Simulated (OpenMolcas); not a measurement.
**A workflow on NO2 (nitrogen dioxide)**

Aim: a single-point energy (UHF/STO-3G), then a single-point energy (CASSCF(3,3)/STO-3G), then the energy (CASPT2(3,3)/STO-3G), then the energy (SC-NEVPT2(3,3)/STO-3G), then the energy (MRCI(3,3)/STO-3G) of NO2 (nitrogen dioxide). 

The calculation is run with OpenMolcas 26.06.

1 further run of the same task is left out (for a known fault of the program).

**What is known from experiment.**

Nitrogen dioxide is a bent molecule. In the gas phase, a compiled structure gives an N–O bond length of 1.188 ± 0.005 Å and an O–N–O angle of 134.10 ± 0.25° [4].

Its compiled enthalpy of formation from the elements, for the ideal gas at 0 K, is 8.59 ± 0.2 kcal/mol [1]. At 298 K, reference works give 34.23 ± 0.5 kJ/mol [2] and 7.93 kcal/mol [3]. The second of these is about 33 kJ/mol, so the two differ by roughly 1 kJ/mol, more than the uncertainty attached to the first. The molar heat capacity of the gas at constant volume is listed as 6.9 cal/(mol K) at room temperature [8].

The first adiabatic ionisation energy is 9.586 ± 0.002 eV [6] and the electron affinity 2.273 eV [7], both compiled values. The gas-phase proton affinity is tabulated as 591.0 kJ/mol [5]. For the oxygen 1s level, a compilation of gas-phase photoelectron data gives a binding energy of 541.3 eV [11].

The permanent electric dipole moment is listed as 0.316 × 10⁻¹⁸ esu cm, and the mean polarisability volume as 30.2 × 10⁻²⁵ cm³ [9].

In the near infrared, the ν₁+3ν₃ combination band of the main isotopologue, ¹⁶O¹⁴N¹⁶O, is centred at 5984.7 cm⁻¹, a value quoted from earlier work [10]. The same band of ¹⁸O¹⁴N¹⁸O was first observed at 5854 cm⁻¹, with a Fourier-transform spectrometer coupled to an optical cavity that lengthens the absorption path [10]. That measurement was made at room temperature on a gas mixture at a total pressure of 8.2 mbar, prepared by oxygen exchange between NO₂ and H₂¹⁸O [10]. Replacing both oxygen atoms thus lowers the band centre by about 131 cm⁻¹. Because of anharmonicity, both centres lie below the corresponding sums of harmonic wavenumbers.

Sources

[1] a printed reference work, on enthalpies of formation of small gas molecules
[2] a printed reference work, on thermodynamic properties of minerals and nitrogen compounds
[3] a printed reference work, on thermochemical properties of nickel, niobium and nitrogen compounds
[4] a printed reference work, on bond lengths and angles of inorganic molecules
[5] a printed reference work, on gas-phase proton affinities and ionisation energies
[6] a printed reference work, on ionisation energies of gas-phase atoms and small molecules
[7] a printed reference work, on electron affinities and ionization of atoms and molecules
[8] a printed reference work, on kinetic theory and specific heats of gases
[9] a printed reference work, on physical properties of adsorbate gases and vapors
[10] "Experimental observation of the ν1+3ν3 combination bands of 16O14N18O and 18O14N18O in the near infrared spectral region" (2024, doi:10.1016/j.heliyon.2024.e24853)
[11] a printed reference work, on core-level binding energies from photoelectron spectroscopy

This is context; the session makes no direct comparison.

## 1. The structure to begin with

NO2 has 3 atoms, charge 0, and is taken as a doublet. As SMILES, `[O]N=O`. One bond was lengthened or shortened from a relaxed shape.

Bond lengths: O1–N2 1.183 Å, N2–O3 1.478 Å. Angles: O1–N2–O3 134.8°.

## 2. The energy at UHF/STO-3G (run 1)

File step1.inp:

```
* NO2 Hartree-Fock

&GATEWAY
  BasLib=$CurrDir
  Coord
  3
  angstrom
  O        0.129469      -1.357296      -0.072171
  N       -0.345761      -0.284216      -0.218681
  O        0.055690       1.091300       0.145270
  Basis=STO-3G
  Group=NoSym

&SEWARD

&SCF
  UHF
  Spin=2
  Scramble=0.25
  PrOrbitals=1 1
```

The basis set STO-3G is read from a file made from the Basis Set Exchange's data (not shown).

Run with:

```console
export MOLCAS_MEM=1860
pymolcas step1.inp > step1.log
```

The log of the run:

```text
--- Start Module: gateway ---
[...]
--- Stop Module: gateway /rc=_RC_ALL_IS_WELL_ ---
--- Start Module: seward ---
[...]
      Basis functions           15
--- Stop Module: seward /rc=_RC_ALL_IS_WELL_ ---
--- Start Module: scf ---
[...]
       Convergence after 107 Iterations
[...]
::    Total SCF energy                               -201.2924555117
[...]
      Total spin, S                                     0.7114763046
[...]
      Total electronic charge=   23.000000
      Total            charge=   -0.000000
[...]
      Dipole Moment (debye):
      Origin of the operator (angstrom)=   -0.0409   -0.1790   -0.0412
                   X=  4.6475E-01               Y=  1.3314E-01               Z=  4.3054E-01           Total=  6.4737E-01
      Quadrupole Moment (debye*angstrom):
[...]
--- Stop Module: scf /rc=_RC_ALL_IS_WELL_ ---
[...]
```

Wall time 3.9 s (1 thread of Arm Neoverse V1, shared host); peak memory 0.37 GiB.

## 3. The energy at CASSCF(3,3)/STO-3G (run 2)

File step2.input:

```
&GATEWAY
 BasLib = $CurrDir
 Coord
 3
 angstrom
 O        0.129469      -1.357296      -0.072171
 N       -0.345761      -0.284216      -0.218681
 O        0.055690       1.091300       0.145270
 Basis = STO-3G
 Group = NoSym

&SEWARD

&RASSCF
 FileOrb = $CurrDir/step1.UnaOrb
 Spin = 2
 Nactel = 3 0 0
 Inactive = 10
 Ras2 = 3
 OrbListing = Nothing
```

The basis set STO-3G is read from a file made from the Basis Set Exchange's data (not shown).

Run with:

```console
export MOLCAS_MEM=1860
pymolcas step2.input > step2.log
```

The log of the run:

```text
--- Start Module: gateway ---
[...]
--- Stop Module: gateway /rc=_RC_ALL_IS_WELL_ ---
--- Start Module: seward ---
[...]
      Basis functions           15
--- Stop Module: seward /rc=_RC_ALL_IS_WELL_ ---
--- Start Module: rasscf ---
[...]
      Number of active orbitals                  3
[...]
      Spin quantum number                      0.5
[...]
      Active orbitals                            3
[...]
      Number of CSFs                             8
[...]
      Number of root(s) required                 1
[...]
      Convergence after 24 iterations
[...]
      printout of CI-coefficients larger than  0.05 for root  1
      energy=    -201.339083
      conf/sym  111     Coeff  Weight
             1  2u0  -0.96613 0.93341
             8  0u2  -0.25751 0.06631
      Natural orbitals and occupation numbers for root  1
      sym 1:   1.867099   1.000000   0.132901
      ************************************************************************************************************************
      *                                                    Final results                                                     *
[...]
::    RASSCF root number  1 Total energy:   -201.33908345
[...]
      Total electronic charge=   23.000000
      Total            charge=   -0.000000
[...]
      Dipole Moment (debye):
      Origin of the operator (angstrom)=   -0.0409   -0.1790   -0.0412
                   X=  6.4600E-01               Y= -3.7470E-02               Z=  3.4871E-01           Total=  7.3506E-01
      Quadrupole Moment (debye*angstrom):
[...]
--- Stop Module: rasscf /rc=_RC_ALL_IS_WELL_ ---
[...]
```

It took 2 s on 1 thread of Arm Neoverse V1, shared host; peak memory 0.37 GiB.

## 4. A single-point energy at CASPT2(3,3)/STO-3G (run 3)

File step3.input:

```
* NO2 CASPT2
>>> EXPORT MOLCAS_PRINT=2

&GATEWAY
  BasLib = $CurrDir
  Coord
  3
  angstrom
  O        0.129469      -1.357296      -0.072171
  N       -0.345761      -0.284216      -0.218681
  O        0.055690       1.091300       0.145270
  Basis = STO-3G
  Group = NoSym

&SEWARD

&RASSCF
  FileOrb = $CurrDir/step2.RasOrb
  Spin = 2
  Nactel = 3 0 0
  Inactive = 10
  Ras2 = 3
  OrbListing = Nothing

&CASPT2
  Imaginary = 0.1
  Frozen = 3
```

The basis set STO-3G is read from a file made from the Basis Set Exchange's data (not shown).

Run with:

```console
export MOLCAS_MEM=1860
pymolcas step3.input > step3.log
```

The log of the run:

```text
--- Start Module: gateway ---
[...]
--- Stop Module: gateway /rc=_RC_ALL_IS_WELL_ ---
[...]
      Basis functions           15
[...]
--- Start Module: rasscf ---
[...]
      Number of active orbitals                  3
[...]
      Spin quantum number                      0.5
[...]
      Active orbitals                            3
[...]
      Number of CSFs                             8
[...]
      Number of root(s) required                 1
[...]
      Convergence after  4 iterations
[...]
      printout of CI-coefficients larger than  0.05 for root  1
      energy=    -201.339083
      conf/sym  111     Coeff  Weight
             1  2u0  -0.96613 0.93341
             8  0u2  -0.25751 0.06631
      Natural orbitals and occupation numbers for root  1
      sym 1:   1.867098   1.000000   0.132902
      ************************************************************************************************************************
      *                                                    Final results                                                     *
[...]
::    RASSCF root number  1 Total energy:   -201.33908346
[...]
      Total electronic charge=   23.000000
      Total            charge=   -0.000000
[...]
      Dipole Moment (debye):
      Origin of the operator (angstrom)=   -0.0409   -0.1790   -0.0412
                   X=  6.4599E-01               Y= -3.7464E-02               Z=  3.4873E-01           Total=  7.3506E-01
      Quadrupole Moment (debye*angstrom):
[...]
--- Stop Module: rasscf /rc=_RC_ALL_IS_WELL_ ---
--- Start Module: caspt2 ---
[...]
 ###    WARNING: User changed nr of frozen orbitals.                         ###
 ###############################################################################
[...]
      E2 (Variational):          -0.0996815537
      Total energy:            -201.4387650088
[...]
      Reference weight:           0.95279
[...]
::    CASPT2 Root  1     Total energy:   -201.43876501
[...]
--- Stop Module: caspt2 /rc=_RC_ALL_IS_WELL_ ---
[...]
```

Run time: 1.8 s. Hardware: 1 thread of Arm Neoverse V1, shared host; peak memory 0.37 GiB.

## 5. The energy at SC-NEVPT2(3,3)/STO-3G (run 4)

File step4.input:

```
* NO2 NEVPT2

&GATEWAY
 BasLib
 $CurrDir
 Coord
 3
 angstrom
 O        0.129469      -1.357296      -0.072171
 N       -0.345761      -0.284216      -0.218681
 O        0.055690       1.091300       0.145270
 Basis
 STO-3G
 Group
 NoSym

&SEWARD

&RASSCF
 FileOrb
 $CurrDir/step2.RasOrb
 Spin
 2
 Nactel
 3 0 0
 Inactive
 10
 Ras2
 3
 OrbListing
 Nothing

&CASPT2
 SC-NEVPT2
 Frozen
 3
```

The basis set STO-3G is read from a file made from the Basis Set Exchange's data (not shown).

Run with:

```console
export MOLCAS_MEM=1860
pymolcas step4.input > step4.log
```

The log of the run:

```text
--- Start Module: gateway ---
[...]
--- Stop Module: gateway /rc=_RC_ALL_IS_WELL_ ---
[...]
      Basis functions           15
[...]
--- Start Module: rasscf ---
[...]
      Number of active orbitals                  3
[...]
      Spin quantum number                      0.5
[...]
      Active orbitals                            3
[...]
      Number of CSFs                             8
[...]
      Number of root(s) required                 1
[...]
      Convergence after  4 iterations
[...]
      printout of CI-coefficients larger than  0.05 for root  1
      energy=    -201.339083
      conf/sym  111     Coeff  Weight
             1  2u0  -0.96613 0.93341
             8  0u2  -0.25751 0.06631
      Natural orbitals and occupation numbers for root  1
      sym 1:   1.867098   1.000000   0.132902
      ************************************************************************************************************************
      *                                                    Final results                                                     *
[...]
::    RASSCF root number  1 Total energy:   -201.33908346
[...]
      Total electronic charge=   23.000000
      Total            charge=   -0.000000
[...]
      Dipole Moment (debye):
      Origin of the operator (angstrom)=   -0.0409   -0.1790   -0.0412
                   X=  6.4599E-01               Y= -3.7464E-02               Z=  3.4873E-01           Total=  7.3506E-01
      Quadrupole Moment (debye*angstrom):
[...]
--- Stop Module: rasscf /rc=_RC_ALL_IS_WELL_ ---
--- Start Module: caspt2 ---
[...]
 ###    WARNING: User changed nr of frozen orbitals.                         ###
 ###############################################################################
[...]
      E2 (Variational):          -0.0978858479
[...]
      E2 (Variational):          -0.0976759428
      Total energy:            -201.4367593979
[...]
      Reference weight:           0.95546
[...]
::    SC-NEVPT2 Root  1     Total energy:   -201.43675940
[...]
--- Stop Module: caspt2 /rc=_RC_ALL_IS_WELL_ ---
[...]
```

It took 1.8 s on 1 thread of Arm Neoverse V1, shared host; peak memory 0.37 GiB.

## 6. A single-point energy at MRCI(3,3)/STO-3G (run 5)

File step5.inp:

```
&GATEWAY
 BasLib
 $CurrDir
 Coord
 3
 angstrom
 O        0.129469      -1.357296      -0.072171
 N       -0.345761      -0.284216      -0.218681
 O        0.055690       1.091300       0.145270
 Basis
 STO-3G
 Group
 NoSym

&SEWARD

&RASSCF
 FileOrb
 $CurrDir/step2.RasOrb
 Spin
 2
 Nactel
 3 0 0
 Inactive
 10
 Ras2
 3
 OrbListing
 Nothing

&MOTRA
 LumOrb
 Frozen
 3

&GUGA
 Electrons
 17
 Spin
 2
 Inactive
 7
 Active
 3
 CIAll
 1

&MRCI
 SDCI
```

The basis set STO-3G is read from a file made from the Basis Set Exchange's data (not shown).

Run with:

```console
export MOLCAS_MEM=1860
pymolcas step5.inp > step5.log
```

The log of the run:

```text
--- Start Module: gateway ---
[...]
--- Stop Module: gateway /rc=_RC_ALL_IS_WELL_ ---
[...]
      Basis functions           15
[...]
      Number of active orbitals                  3
[...]
      Spin quantum number                      0.5
[...]
      Active orbitals                            3
[...]
      Number of CSFs                             8
[...]
      Number of root(s) required                 1
[...]
      Convergence after  4 iterations
[...]
      printout of CI-coefficients larger than  0.05 for root  1
      energy=    -201.339083
      conf/sym  111     Coeff  Weight
             1  2u0  -0.96613 0.93341
             8  0u2  -0.25751 0.06631
      Natural orbitals and occupation numbers for root  1
      sym 1:   1.867098   1.000000   0.132902
      ************************************************************************************************************************
      *                                                    Final results                                                     *
[...]
::    RASSCF root number  1 Total energy:   -201.33908346
[...]
      Dipole Moment (debye):
      Origin of the operator (angstrom)=   -0.0409   -0.1790   -0.0412
                   X=  6.4599E-01               Y= -3.7464E-02               Z=  3.4873E-01           Total=  7.3506E-01
      Quadrupole Moment (debye*angstrom):
[...]
      *** WARNING: Default frozen orbitals is overwritten by user input.
      *** Default values:   3
[...]
--- Start Module: guga ---
[...]
--- Stop Module: guga /rc=_RC_ALL_IS_WELL_ ---
--- Start Module: mrci ---
[...]
       (But an ACPF correction will be computed)
       USE THE DEFAULT ACPF G-VALUE GFAC=  0.11764705882352941
[...]
                      CI ENERGY:  -201.47596677
[...]
                ACPF CORRECTION:    -0.02654382
[...]
      Total electronic charge=   23.000000
      Total            charge=   -0.000000
[...]
     ACPF CORRECTION:     -0.02654382
[...]
  CI State   1     Total energy:   -201.47596677     QDav:     -0.03088145     QACPF:     -0.02654382
[...]
--- Stop Module: mrci /rc=_RC_ALL_IS_WELL_ ---
[...]
```

It took 2.5 s on 1 thread of Arm Neoverse V1, shared host; peak memory 0.37 GiB.

## 7. What came out

| quantity | value |
| --- | --- |
| run 1, UHF/STO-3G: total energy | -201.29246 Eh |
| run 1, UHF/STO-3G: dipole moment | 0.65 D |
| run 1, UHF/STO-3G: HOMO energy (highest over α and β) | -8.81 eV |
| run 1, UHF/STO-3G: LUMO energy (lowest over α and β) | 6.56 eV |
| run 1, UHF/STO-3G: ⟨S²⟩ | 1.218 |
| run 2, CASSCF(3,3)/STO-3G: total energy | -201.33908 Eh |
| run 2, CASSCF(3,3)/STO-3G: dipole moment (CASSCF density) | 0.74 D |
| run 3, CASPT2(3,3)/STO-3G: total energy | -201.43877 Eh |
| run 3, CASPT2(3,3)/STO-3G: dipole moment (CASSCF density) | 0.74 D |
| run 4, SC-NEVPT2(3,3)/STO-3G: total energy | -201.43676 Eh |
| run 4, SC-NEVPT2(3,3)/STO-3G: dipole moment (CASSCF density) | 0.74 D |
| run 5, MRCI(3,3)/STO-3G: total energy | -201.47597 Eh |
| run 5, MRCI(3,3)/STO-3G: dipole moment (CASSCF density) | 0.74 D |

**Reading.** ⟨S²⟩ (run 1, UHF/STO-3G) is 1.22 where a pure doublet has 0.75: the reference is spin-contaminated.
